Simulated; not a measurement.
# GaAs: Mn on a Ga site

What does a Mn on a Ga site cost in GaAs, and how do its neighbours move? It is set in a cell of 32 host atoms.

Program: an electronic-structure code. Level of theory: DFT LDA, scalar-relativistic, plane waves, PAW. These are calculated values, not measurements.

**What was measured.**

A printed reference work, textbook reports, for a bulk crystal of GaAs at 298 K: lattice constant a 5.65325 ± 0.00002 Å.

The results are compared with them further down.

## Step 1: The structure to begin with

It takes space group F-43m (No. 216, cubic). Conventional cell: a = 5.750 Å, b = 5.750 Å, c = 5.750 Å, α = 90.00°, β = 90.00°, γ = 90.00°. Ga (site symmetry -43m) is surrounded by 4 As at 2.49 Å. As (site symmetry -43m) has 4 Ga at 2.49 Å as nearest neighbours.

Coordinates:

```
Ga As
1.0
     0.00000    2.87509    2.87509
     2.87509    0.00000    2.87509
     2.87509    2.87509    0.00000
Ga As
1 1
Direct
  0.00000 0.00000 0.00000
  0.75000 0.75000 0.75000
```

The structure comes from the Materials Project (structure only).

## Step 2: Probe: one point at the start

Input file input.yaml:

```yaml
crystal:
  lattice:
    - [0.0, 2.87509105, 2.87509105]
    - [2.87509105, 0.0, 2.87509105]
    - [2.87509105, 2.87509105, 0.0]
  atoms:
    - { symbol: Ga, position: [0.0, 0.0, 0.0] }
    - { symbol: As, position: [0.75, 0.75, 0.75] }
basis:
  ecutwfc: 420
kpoints:
  mp_grid: { grid: [6, 6, 6] }
hamiltonian:
  xc: lda
scf:
  occupations: { method: gaussian, width: 0.1 }
output:
  forces: true
  stress: true
  eigenvalues: true
```

Run with:

```console
> dft run input.yaml --threads 4 --pin off --max-ram 8192MiB --backend cpu --events-out ev --progress --plain --runs-dir out
```

The log of the run (excerpt; [...] marks lines left out):

```text
[...]
SCF converged after 6 iterations
Free energy (F): -8481.213051 eV
[...]
E sigma→0 (E₀):  -8481.212671 eV
Entropy (-TS):   -0.000761 eV (-0.381 meV/atom)
Fermi energy:    7.242201 eV
[...]
--- Forces (eV/Å), atoms counted from 1 ---
  atom   1  Ga    -0.00000000     0.00000000    -0.00000000
  atom   2  As     0.00000000    -0.00000000     0.00000000
[...]
--- Stress (GPa, compression-positive) ---
       -4.667359      -0.000000      -0.000000
       -0.000000      -4.667359       0.000000
       -0.000000       0.000000      -4.667359
  P = ⅓ Tr σ = -4.6674 GPa (-46.674 kbar)
--- Band table (eV; the first three rows and the last of 16) ---
  k-point 0: bands = ["-28.0251", "-28.0251", "-28.0251", "-28.0168", "-28.0168", "-7.6140", "-7.6140", "-7.6140", "-7.5477", "-7.5477", "-5.2243", "7.1205", "7.2090", "7.2090", "7.2090", "10.8719", "10.8719", "10.8719"]
[...]
```

It took 0.52 s on 4 threads of Arm Neoverse V2, shared host; peak memory 0.31 GiB.

The probe gives pressure -4.7 GPa, largest force 0.00 eV/Å, gap on this mesh none (metal). The gap decides the next run's mesh: 12×12×12 points.

## Step 3: The relaxation

Changes to input.yaml since step 2:

```diff
@@ -11,3 +11,3 @@
 kpoints:
-  mp_grid: { grid: [6, 6, 6] }
+  mp_grid: { grid: [12, 12, 12] }
 hamiltonian:
@@ -20 +20,10 @@
   eigenvalues: true
+  write_density: true
+  write_potential: true
+  elf: true
+  volumetric_format: npy
+relax:
+  adjacent_minimum: "off"
+  f_tol: 0.005
+  max_steps: 80
+  cell: { stress_tol: 0.05 }
```

Run with:

```console
> dft run input.yaml --threads 4 --pin off --max-ram 8192MiB --backend cpu --events-out ev --progress --plain --runs-dir out
```

The log of the run:

```text
Warning: RAYON_NUM_THREADS=4 ignored (pool sized by the plan → 4); use --threads N
Engine: dft, aarch64-unknown-linux-gnu
Pseudopotentials: kind: paw
Pseudopotential: Ga, paw, valence charge 13, recommended cutoff 420 eV (normal), Ga.paw
Pseudopotential: As, paw, valence charge 15, recommended cutoff 420 eV (normal), As.paw
Functional definition: SPW92
  exchange = slater_x
  correlation = pw_c
Crystal: 2 atoms, lattice volume = 47.532 Å³
Basis set: ecut = 420 eV, 941 PW (Γ)
Bands: 18, of which v1, the nominal top of the filled ones, is band 14 counted from 1 (13 counted from 0)
Symmetry: 24 space group operations
Space group: F-43m (ITA 216), of the structure as read, at distance tolerance 3.6e-5 Å
k-points: 72 of 1728 (time reversal used)
Non-local potential: Ga, projectors of the file, l = 0: 2, l = 1: 2, l = 2: 3, l = 3: 1
Non-local potential: As, projectors of the file, l = 0: 2, l = 1: 2, l = 2: 3, l = 3: 1
PAW form: soft (Blöchl's): semilocal exchange-correlation on the pseudo side does not see the compensation charge
PAW frozen core: Ga, regenerated for the run's functional, and the local potential with it (the file was generated under x = pbe(κ = 0.804, μ = 0.2195149727645171), c = pbe(β = 0.06672455060314922))
PAW frozen core: As, regenerated for the run's functional, and the local potential with it (the file was generated under x = pbe(κ = 0.804, μ = 0.2195149727645171), c = pbe(β = 0.06672455060314922))
PAW one-centre angular grid: Ga, 590 points (default); XC on 64 Gauss nodes
PAW one-centre angular grid: As, 590 points (default); XC on 64 Gauss nodes
Initial density: superposition of atomic densities (neutral atoms: chi_scale 0, normalization atom), corrected by the library's trained network
Initial wavefunctions: pseudopotential atomic-orbital guess
Functional: x = slater, c = lda
SCF iter   1: F=—  HF=-8481.243875 eV  |F-HF|=—  |Δ(HF+E_count)|=         —  Δρ=5.30e-3  dr2=9.72e-3  ethr=1.77e-3  ⟨swp⟩=5.3  Hψ=6030  notcnv=0
preconditioner: auto → none  [insulator: Δε(μ)=0.676 eV  Ē_g=15.226 eV  σ=0.100 eV  W_gap=0.77  n_scr=14 (ndim 8)  ℏωp=22.9 eV  f_vac=0.105  D(μ)=0.03/eV (n_scr^D=0)  ε∞_Penn≈3.3]
SCF iter   2: F=—  HF=-8481.240563 eV  |F-HF|=—  |Δ(HF+E_count)|=   3.31e-3  Δρ=2.58e-3  dr2=1.31e-3  ethr=3.47e-5  ⟨swp⟩=2.2  Hψ=2557  notcnv=0
SCF iter   3: F=—  HF=-8481.240445 eV  |F-HF|=—  |Δ(HF+E_count)|=   1.17e-4  Δρ=8.04e-4  dr2=2.37e-4  ethr=4.69e-6  ⟨swp⟩=2.0  Hψ=1930  notcnv=0
SCF iter   4: F=—  HF=-8481.240373 eV  |F-HF|=—  |Δ(HF+E_count)|=   7.26e-5  Δρ=2.70e-4  dr2=1.53e-5  ethr=8.46e-7  ⟨swp⟩=2.0  Hψ=1943  notcnv=0
SCF iter   5: F=—  HF=-8481.240371 eV  |F-HF|=—  |Δ(HF+E_count)|=   2.14e-6  Δρ=2.01e-5  dr2=1.04e-7  ethr=5.46e-8  ⟨swp⟩=2.0  Hψ=1798  notcnv=0
SCF iter   6: F=-8481.240371 eV  HF=-8481.240371 eV  |F-HF|=2.54e-8  |Δ(HF+E_count)|=   4.00e-9  Δρ=7.24e-6  dr2=1.32e-8  ethr=3.57e-10  ⟨swp⟩=8.6  Hψ=9354  notcnv=0
SCF 1 converged in 6 iterations: F = -8481.240371 eV  dr2 = 1.32e-8
relax step   1: F+E_penalty+E_count = -8481.24037065 eV  Δ(F+E_penalty+E_count) = +0.000e0 eV  max|allowed force component| = 1.411e-16 eV/Å  Δτ_max = 0.0000 Å  P = -4.782 GPa  Ω = 47.532 Å³  (6 SCF iters, dr2 threshold 1.00e-7 eV, accepted)
Crystal: 2 atoms, lattice volume = 44.449 Å³
Basis set: ecut = 420 eV, 893 PW (Γ)
Initial density: handed on by an earlier stage of this run
Initial wavefunctions: those handed on with the density
iter 1 solved again at ethr=1.61e-5 eV; its pass at ethr=3.10e-3 eV (dr2=4.51e-3 eV) is discarded
SCF iter   1: F=—  HF=-8481.298342 eV  |F-HF|=—  |Δ(HF+E_count)|=         —  Δρ=2.81e-3  dr2=4.53e-3  ethr=1.61e-5  ⟨swp⟩=1.0  Hψ=7281  notcnv=0
preconditioner: auto → none  [insulator: Δε(μ)=0.412 eV  Ē_g=15.558 eV  σ=0.100 eV  W_gap=1.00  n_scr=14 (ndim 8)  ℏωp=23.6 eV  f_vac=0.053  D(μ)=0.00/eV (n_scr^D=0)  ε∞_Penn≈3.3]
SCF iter   2: F=—  HF=-8481.297072 eV  |F-HF|=—  |Δ(HF+E_count)|=   1.27e-3  Δρ=1.21e-3  dr2=6.31e-4  ethr=1.61e-5  ⟨swp⟩=2.0  Hψ=1487  notcnv=0
SCF iter   3: F=—  HF=-8481.296944 eV  |F-HF|=—  |Δ(HF+E_count)|=   1.27e-4  Δρ=2.55e-4  dr2=3.83e-5  ethr=2.25e-6  ⟨swp⟩=2.8  Hψ=2293  notcnv=0
SCF iter   4: F=—  HF=-8481.296923 eV  |F-HF|=—  |Δ(HF+E_count)|=   2.11e-5  Δρ=9.30e-5  dr2=1.77e-6  ethr=1.37e-7  ⟨swp⟩=2.0  Hψ=2304  notcnv=0
SCF iter   5: F=—  HF=-8481.296923 eV  |F-HF|=—  |Δ(HF+E_count)|=   1.04e-7  Δρ=2.79e-5  dr2=2.58e-7  ethr=7.14e-10  ⟨swp⟩=9.4  Hψ=10972  notcnv=0
SCF iter   6: F=-8481.296923 eV  HF=-8481.296923 eV  |F-HF|=4.66e-10  |Δ(HF+E_count)|=   1.68e-7  Δρ=5.28e-6  dr2=5.80e-9  ethr=7.14e-10  ⟨swp⟩=8.7  Hψ=8842  notcnv=0
SCF 2 converged in 6 iterations: F = -8481.296923 eV  dr2 = 5.80e-9
  Residual-converged pass: ⟨swp⟩=1.0  Hψ=1585  notcnv=0  max |occ|·‖R‖ = 7.0e-9 eV (tolerance 1.0e-8 eV)  dr2=5.80e-9  dr2_onsite=4.80e-9  max |Δocc| = 8.3e-12
relax step   2: F+E_penalty+E_count = -8481.29692325 eV  Δ(F+E_penalty+E_count) = -5.655e-2 eV  max|allowed force component| = 3.010e-17 eV/Å  Δτ_max = 0.0000 Å  P = -0.765 GPa  Ω = 44.449 Å³  energy of the carried Pulay correction = +5.232e-4 eV  (6 SCF iters, dr2 threshold 2.00e-7 eV, accepted)
Crystal: 2 atoms, lattice volume = 43.906 Å³
Basis set: ecut = 420 eV, 869 PW (Γ)
iter 1 solved again at ethr=5.95e-7 eV; its pass at ethr=3.10e-3 eV (dr2=1.66e-4 eV) is discarded
SCF iter   1: F=—  HF=-8481.298166 eV  |F-HF|=—  |Δ(HF+E_count)|=         —  Δρ=5.32e-4  dr2=1.63e-4  ethr=5.95e-7  ⟨swp⟩=2.0  Hψ=7231  notcnv=0
preconditioner: auto → none  [insulator: Δε(μ)=0.500 eV  Ē_g=15.604 eV  σ=0.100 eV  W_gap=1.00  n_scr=14 (ndim 8)  ℏωp=23.8 eV  f_vac=0.064  D(μ)=0.00/eV (n_scr^D=0)  ε∞_Penn≈3.3]
SCF iter   2: F=—  HF=-8481.298120 eV  |F-HF|=—  |Δ(HF+E_count)|=   4.52e-5  Δρ=2.31e-4  dr2=2.29e-5  ethr=5.83e-7  ⟨swp⟩=2.0  Hψ=1501  notcnv=0
SCF iter   3: F=—  HF=-8481.298116 eV  |F-HF|=—  |Δ(HF+E_count)|=   4.52e-6  Δρ=4.83e-5  dr2=1.39e-6  ethr=8.19e-8  ⟨swp⟩=2.5  Hψ=2359  notcnv=0
SCF iter   4: F=-8481.298115 eV  HF=-8481.298115 eV  |F-HF|=2.18e-8  |Δ(HF+E_count)|=   6.76e-7  Δρ=1.78e-5  dr2=6.45e-8  ethr=7.14e-10  ⟨swp⟩=9.3  Hψ=11391  notcnv=0
SCF 3 converged in 4 iterations: F = -8481.298115 eV  dr2 = 6.45e-8
relax step   3: F+E_penalty+E_count = -8481.29811520 eV  Δ(F+E_penalty+E_count) = -1.192e-3 eV  max|allowed force component| = 2.602e-17 eV/Å  Δτ_max = 0.0000 Å  P = +0.129 GPa  Ω = 43.906 Å³  energy of the carried Pulay correction = +6.189e-4 eV  (4 SCF iters, dr2 threshold 2.00e-7 eV, accepted)
Crystal: 2 atoms, lattice volume = 43.984 Å³
iter 1 solved again at ethr=1.27e-8 eV; its pass at ethr=3.10e-3 eV (dr2=3.57e-6 eV) is discarded
SCF iter   1: F=—  HF=-8481.298133 eV  |F-HF|=—  |Δ(HF+E_count)|=         —  Δρ=7.58e-5  dr2=3.41e-6  ethr=1.27e-8  ⟨swp⟩=2.0  Hψ=7049  notcnv=0
preconditioner: auto → none  [insulator: Δε(μ)=0.486 eV  Ē_g=15.593 eV  σ=0.100 eV  W_gap=1.00  n_scr=14 (ndim 8)  ℏωp=23.8 eV  f_vac=0.066  D(μ)=0.00/eV (n_scr^D=0)  ε∞_Penn≈3.3]
SCF iter   2: F=—  HF=-8481.298132 eV  |F-HF|=—  |Δ(HF+E_count)|=   1.10e-6  Δρ=3.00e-5  dr2=4.23e-7  ethr=1.22e-8  ⟨swp⟩=2.0  Hψ=1559  notcnv=0
SCF iter   3: F=-8481.298132 eV  HF=-8481.298132 eV  |F-HF|=4.96e-8  |Δ(HF+E_count)|=   1.19e-7  Δρ=7.72e-6  dr2=3.96e-8  ethr=1.48e-10  ⟨swp⟩=5.9  Hψ=7949  notcnv=0
SCF 4 converged in 3 iterations: F = -8481.298132 eV  dr2 = 3.96e-8
relax step   4: F+E_penalty+E_count = -8481.29813170 eV  Δ(F+E_penalty+E_count) = -1.650e-5 eV  max|allowed force component| = 2.400e-17 eV/Å  Δτ_max = 0.0000 Å  P = -0.003 GPa  Ω = 43.984 Å³  energy of the carried Pulay correction = +6.052e-4 eV  (3 SCF iters, dr2 threshold 4.14e-8 eV, accepted)
Initial wavefunctions: pseudopotential atomic-orbital guess (no wavefunctions were taken with the density)
iter 1 solved again at ethr=2.70e-7 eV; its pass at ethr=3.10e-3 eV (dr2=7.56e-5 eV) is discarded
SCF iter   1: F=—  HF=-8481.297561 eV  |F-HF|=—  |Δ(HF+E_count)|=         —  Δρ=6.01e-5  dr2=5.03e-7  ethr=2.70e-7  ⟨swp⟩=2.2  Hψ=8875  notcnv=0
preconditioner: auto → none  [insulator: Δε(μ)=0.486 eV  Ē_g=15.593 eV  σ=0.100 eV  W_gap=1.00  n_scr=14 (ndim 8)  ℏωp=23.8 eV  f_vac=0.068  D(μ)=0.00/eV (n_scr^D=0)  ε∞_Penn≈3.3]
SCF iter   2: F=—  HF=-8481.297563 eV  |F-HF|=—  |Δ(HF+E_count)|=   2.69e-6  Δρ=5.05e-5  dr2=4.69e-7  ethr=1.80e-9  ⟨swp⟩=2.0  Hψ=2302  notcnv=0
SCF iter   3: F=—  HF=-8481.297563 eV  |F-HF|=—  |Δ(HF+E_count)|=   1.64e-8  Δρ=9.30e-6  dr2=2.26e-8  ethr=1.68e-9  ⟨swp⟩=2.0  Hψ=1826  notcnv=0
SCF iter   4: F=—  HF=-8481.297563 eV  |F-HF|=—  |Δ(HF+E_count)|=   3.94e-8  Δρ=3.42e-6  dr2=3.01e-9  ethr=8.08e-11  ⟨swp⟩=2.0  Hψ=1953  notcnv=0
SCF iter   5: F=—  HF=-8481.297563 eV  |F-HF|=—  |Δ(HF+E_count)|=  8.00e-10  Δρ=8.66e-7  dr2=1.39e-10  ethr=1.07e-11  ⟨swp⟩=2.0  Hψ=2302  notcnv=0
SCF iter   6: F=-8481.297563 eV  HF=-8481.297563 eV  |F-HF|=0.00e0  |Δ(HF+E_count)|=  1.82e-12  Δρ=1.65e-7  dr2=4.09e-12  ethr=1.00e-12  ⟨swp⟩=5.1  Hψ=5612  notcnv=0
SCF 5 converged in 6 iterations: F = -8481.297563 eV  dr2 = 4.09e-12
relax step   5: F+E_penalty+E_count = -8481.29756328 eV  Δ(F+E_penalty+E_count) = +5.684e-4 eV  max|allowed force component| = 3.527e-17 eV/Å  Δτ_max = 0.0000 Å  P = -0.006 GPa  Ω = 43.984 Å³  stress off target by 5.66e-3 GPa  SCF on the basis re-selected at this cell (its energy is not comparable with the rows above)  (6 SCF iters)
basis re-selected at this cell: Δ(F+E_penalty+E_count) = +5.684e-4 eV, ΔP = -0.003 GPa vs the last step (what re-selecting the basis moved, of the pressure what is left beyond the Pulay correction that the steps carried, after the strain that the cell walked since its last selection, with what the two solves' SCF thresholds leave and, on support functions, any second-order correction that the steps lacked; it is no measure of the basis error at this ecutwfc). The dense FFT grid was sized anew with the basis: this SCF ran on 27×27×27 points, the steps before it on 30×30×30, so part of this shift can come from that change (see relax.cell in the input reference). This SCF's stress stands 5.66e-3 GPa from its target on what of the cell is left free (relax.cell.stress_tol is 5.00e-2 GPa) and its largest allowed force component is 3.53e-17 eV/Å (relax.f_tol is 5.00e-3 eV/Å): within both
SCF converged after 6 iterations
Free energy (F): -8481.297563 eV
Harris-Foulkes:  -8481.297563 eV  (|F-HF|=0.00e0)
Internal energy: -8481.297563 eV  (E = F + TS)
E sigma→0 (E₀):  -8481.297563 eV
Entropy (-TS):   -0.000000 eV (-0.000 meV/atom)
Fermi energy:    8.491611 eV
--- Per-component energies (eV) ---
  E_band       = -315.035914
  E_kinetic    = 220.937662
  E_local      = -3887.743092  (includes V_loc(G=0)·N_el)
  E_nonlocal   = -238.592239
  E_hartree    = 1958.217719
  E_xc         = -148.328585
  E_vxc        = -138.914596  (∫ρ·V_xc dr)
  E_paw        = -3666.630249  (= ΣΔE_a)
  E_vpaw       = -187.158934  (= ΣTr[D̂ρ^β])
  E_aug_tail   = -0.000107  (compensation charges beyond the density's cutoff)
  E_ewald      = -2722.962383
  E_core_change = 3.803710  (= ΣΔE_core)
  E_smearing   = -0.000000  (= −TS)
  E_closure    = 0.000000  (closes the sum)
  Σ components = -8481.297563   (vs F -8481.297563, Δ=0.00e0)
--- Forces (eV/Å), atoms counted from 1 ---
  atom   1  Ga    -0.00000000    -0.00000000     0.00000000
  atom   2  As     0.00000000     0.00000000     0.00000000
  max |Σ_I F_I| component: 5.90e-17 eV/Å
--- Stress (GPa, compression-positive) ---
       -0.005659      -0.000000       0.000000
       -0.000000      -0.005659       0.000000
       -0.000000       0.000000      -0.005659
  P = ⅓ Tr σ = -0.0057 GPa (-0.057 kbar)
--- Band table (eV; the first three rows and the last of 72) ---
  k-point 0: bands = ["-27.0886", "-27.0886", "-27.0886", "-27.0775", "-27.0775", "-6.7099", "-6.7099", "-6.7099", "-6.6250", "-6.6250", "-4.7399", "8.2379", "8.2379", "8.2379", "8.7242", "11.9334", "11.9334", "11.9334"]
  k-point 1: bands = ["-27.0886", "-27.0885", "-27.0885", "-27.0775", "-27.0775", "-6.7170", "-6.7081", "-6.7081", "-6.6252", "-6.6252", "-4.6549", "6.9846", "8.1186", "8.1186", "9.5834", "12.0872", "12.1085", "12.1085"]
  k-point 2: bands = ["-27.0885", "-27.0883", "-27.0883", "-27.0775", "-27.0775", "-6.7353", "-6.7034", "-6.7034", "-6.6253", "-6.6253", "-4.4074", "5.4494", "7.8399", "7.8399", "9.8334", "12.4977", "12.4977", "12.8979"]
  k-point 71: bands = ["-27.0883", "-27.0879", "-27.0866", "-27.0777", "-27.0768", "-6.8182", "-6.6758", "-6.6621", "-6.6368", "-6.6214", "-2.0660", "1.4370", "4.5555", "4.7462", "12.8914", "12.8993", "13.6262", "14.2068"]
--- Relaxed structure (4 steps of the walk, 4 accepted, 1 SCFs on fresh bases) ---
  F+E_penalty+E_count = -8481.29756328 eV   max|allowed force component| = 3.527e-17 eV/Å   (the final SCF, on the basis selected at the relaxed cell)
  cell:  # Å, volume = 43.9836 Å³
    - [-4.522142679194835e-34, 2.8016907953497006, 2.8016907953497006]
    - [2.8016907953497006, 6.19724623500926e-33, 2.8016907953497006]
    - [2.8016907953497006, 2.8016907953497006, 5.732293537007539e-33]
  atoms:
    - { symbol: Ga, position: [1.0742301641572324e-33, -8.962966195907535e-34, -1.0351545622132212e-33] }
    - { symbol: As, position: [0.7500000000000001, 0.7500000000000001, 0.7500000000000001] }
```

It took 8.3 s on 4 threads of Arm Neoverse V2, shared host; peak memory 0.42 GiB.

Relaxation path:

```
step  energy from step 1 (eV/cell)  largest force component (eV/Å)  pressure (GPa)  volume (Å³)
   1                        0.0000                          0.0000           -4.78        47.53
   2                       -0.0566                          0.0000           -0.77        44.45
   3                       -0.0577                          0.0000            0.13        43.91
   4                       -0.0578                          0.0000            0.00        43.98
   5                       -0.0572                          0.0000           -0.01        43.98
```

Step 1 is the start. Step 5 repeats the geometry before it on a plane-wave basis chosen anew for that cell, so its energy need not be comparable with the rows above.

Lengths and angles in the start's conventional setting:

|  | before | after | change |
| --- | --- | --- | --- |
| a (Å) | 5.750 | 5.603 | -2.6 % |
| b (Å) | 5.750 | 5.603 | -2.6 % |
| c (Å) | 5.750 | 5.603 | -2.6 % |
| volume (Å³/atom) | 23.77 | 21.99 | -7.5 % |
| shortest distance (Å) | 2.490 | 2.426 | -2.6 % |
| space group (0.01 Å) | F-43m | F-43m | same |

The run keeps the 24 symmetry operations of the start, so it could not have lowered the symmetry.

Axes a, b and c in the maps are those of this run's conventional cell (a, b, c = 5.603, 5.603, 5.603 Å).

Density in a lattice plane of the grid's cell (edges 5.60 and 5.60 Å, at 0.000 of the third edge), which holds Ga.

Ten even steps from ' ' (0.02 e/Å³) to '@' (52.22 e/Å³):
```
==::                                          ::
                                                
                                                
                                                
                                                
                                                
                                                
                                                
                      ::==::                    
                    ..++@@++..                  
                      ::==::                    
                                                
                                                
                                                
                                                
                                                
                                                
                                                
==::                                          ::
@@++..                                      ..++
```
Columns run along the first of these edges and rows up along the second, over one cell in 24 and 20 even steps from the bottom left corner. Atoms in the plane (fractional): Ga at (0.00, 0.00), Ga at (0.50, 0.50).

ELF in the same plane.

Ten even steps from ' ' (0.01) to '@' (0.52):
```
    ::==++**++--..              ..--++**++==::  
::::==++**####++--....      ....--++####**++==::
==++++**%%@@%%##++--::......::--++##%%@@%%**++++
++++**%%@@@@@@%%##++==--::--==++##%%@@@@@@%%**++
==++**##@@@@@@@@@@##**++==++**##@@@@@@@@@@##**++
::--==++##%%@@@@@@%%**++++++**%%@@@@@@%%##++==--
....::--++##%%@@%%**++++==++++**%%@@%%##++--::..
    ....--++####**++==::::::==++**####++--....  
        ..--++**++==::      ::==++**++--..      
        ..::==++==--..  @@  ..--==++==::..      
        ..--++**++==::      ::==++**++--..      
    ....--++####**++==::::::==++**####++--....  
....::--++##%%@@%%**++++==++++**%%@@%%##++--::..
::--==++##%%@@@@@@%%**++++++**%%@@@@@@%%##++==--
==++**##@@@@@@@@@@##**++==++**##@@@@@@@@@@##**++
++++**%%@@@@@@%%##++==--::--==++##%%@@@@@@%%**++
==++++**%%@@%%##++--::......::--++##%%@@%%**++++
::::==++**####++--....      ....--++####**++==::
    ::==++**++--..              ..--++**++==::  
@@  ..--==++==::..              ..::==++==--..  
```
Columns run along the first of these edges and rows up along the second, over one cell in 24 and 20 even steps from the bottom left corner. Atoms in the plane (fractional): Ga at (0.00, 0.00), Ga at (0.50, 0.50).

Both are smooth fields of the valence electrons: close to the nuclei they are not physical.

Outside the cores ELF peaks at 0.76 on the As–Ga line, 1.0 Å from As.

## Step 4: Changing settings: mp_grid.grid [18, 18, 18], occupations.method tetrahedron_uncorrected, width left out

Input file input.yaml:

```yaml
crystal:
  lattice:
    - [0.0, 2.8016907953, 2.8016907953]
    - [2.8016907953, 0.0, 2.8016907953]
    - [2.8016907953, 2.8016907953, 0.0]
  atoms:
    - { symbol: Ga, position: [0.0, 0.0, 0.0] }
    - { symbol: As, position: [0.75, 0.75, 0.75] }
basis:
  ecutwfc: 420
kpoints:
  mp_grid: { grid: [18, 18, 18] }
hamiltonian:
  xc: lda
scf:
  occupations: { method: tetrahedron_uncorrected }
output:
  forces: true
  eigenvalues: true
  stress: true
```

Run with:

```console
> dft run input.yaml --threads 4 --pin off --max-ram 8192MiB --backend cpu --events-out ev --progress --plain --runs-dir out
```

The log of the run (excerpt; [...] marks lines left out):

```text
Warning: RAYON_NUM_THREADS=4 ignored (pool sized by the plan → 4); use --threads N
[...]
[... 4 set-up lines as earlier in the session ...]
[...]
Crystal: 2 atoms, lattice volume = 43.984 Å³
Basis set: ecut = 420 eV, 869 PW (Γ)
[...]
  atom   2  As     0.00000000     0.00000000     0.00000000
[...]
--- Stress (GPa, compression-positive) ---
        0.002453      -0.000000      -0.000000
       -0.000000       0.002453       0.000000
       -0.000000       0.000000       0.002453
  P = ⅓ Tr σ = 0.0025 GPa (0.025 kbar)
--- Band table (eV; the first three rows and the last of 195) ---
  k-point 0: bands = ["-27.0890", "-27.0890", "-27.0890", "-27.0780", "-27.0780", "-6.7094", "-6.7094", "-6.7094", "-6.6246", "-6.6246", "-4.7401", "8.2377", "8.2377", "8.2377", "8.7241", "11.9334", "11.9334", "11.9334"]
[...]
```

Wall time 3.6 s (4 threads of Arm Neoverse V2, shared host); peak memory 0.46 GiB.

```csv
run,ending,energy change,pressure (GPa),gap (eV),force (eV/Å),cycles,time
step 3,converged,0,0.0,0.49,0.00,-,8.3 s
variant,converged,-0.2 meV/atom (σ→0),0.0,0.49,0.00,6,3.6 s
```

Changing the k-point mesh and smearing hardly moves the energy: -0.2 meV/atom.

[end of part 1 of 3]
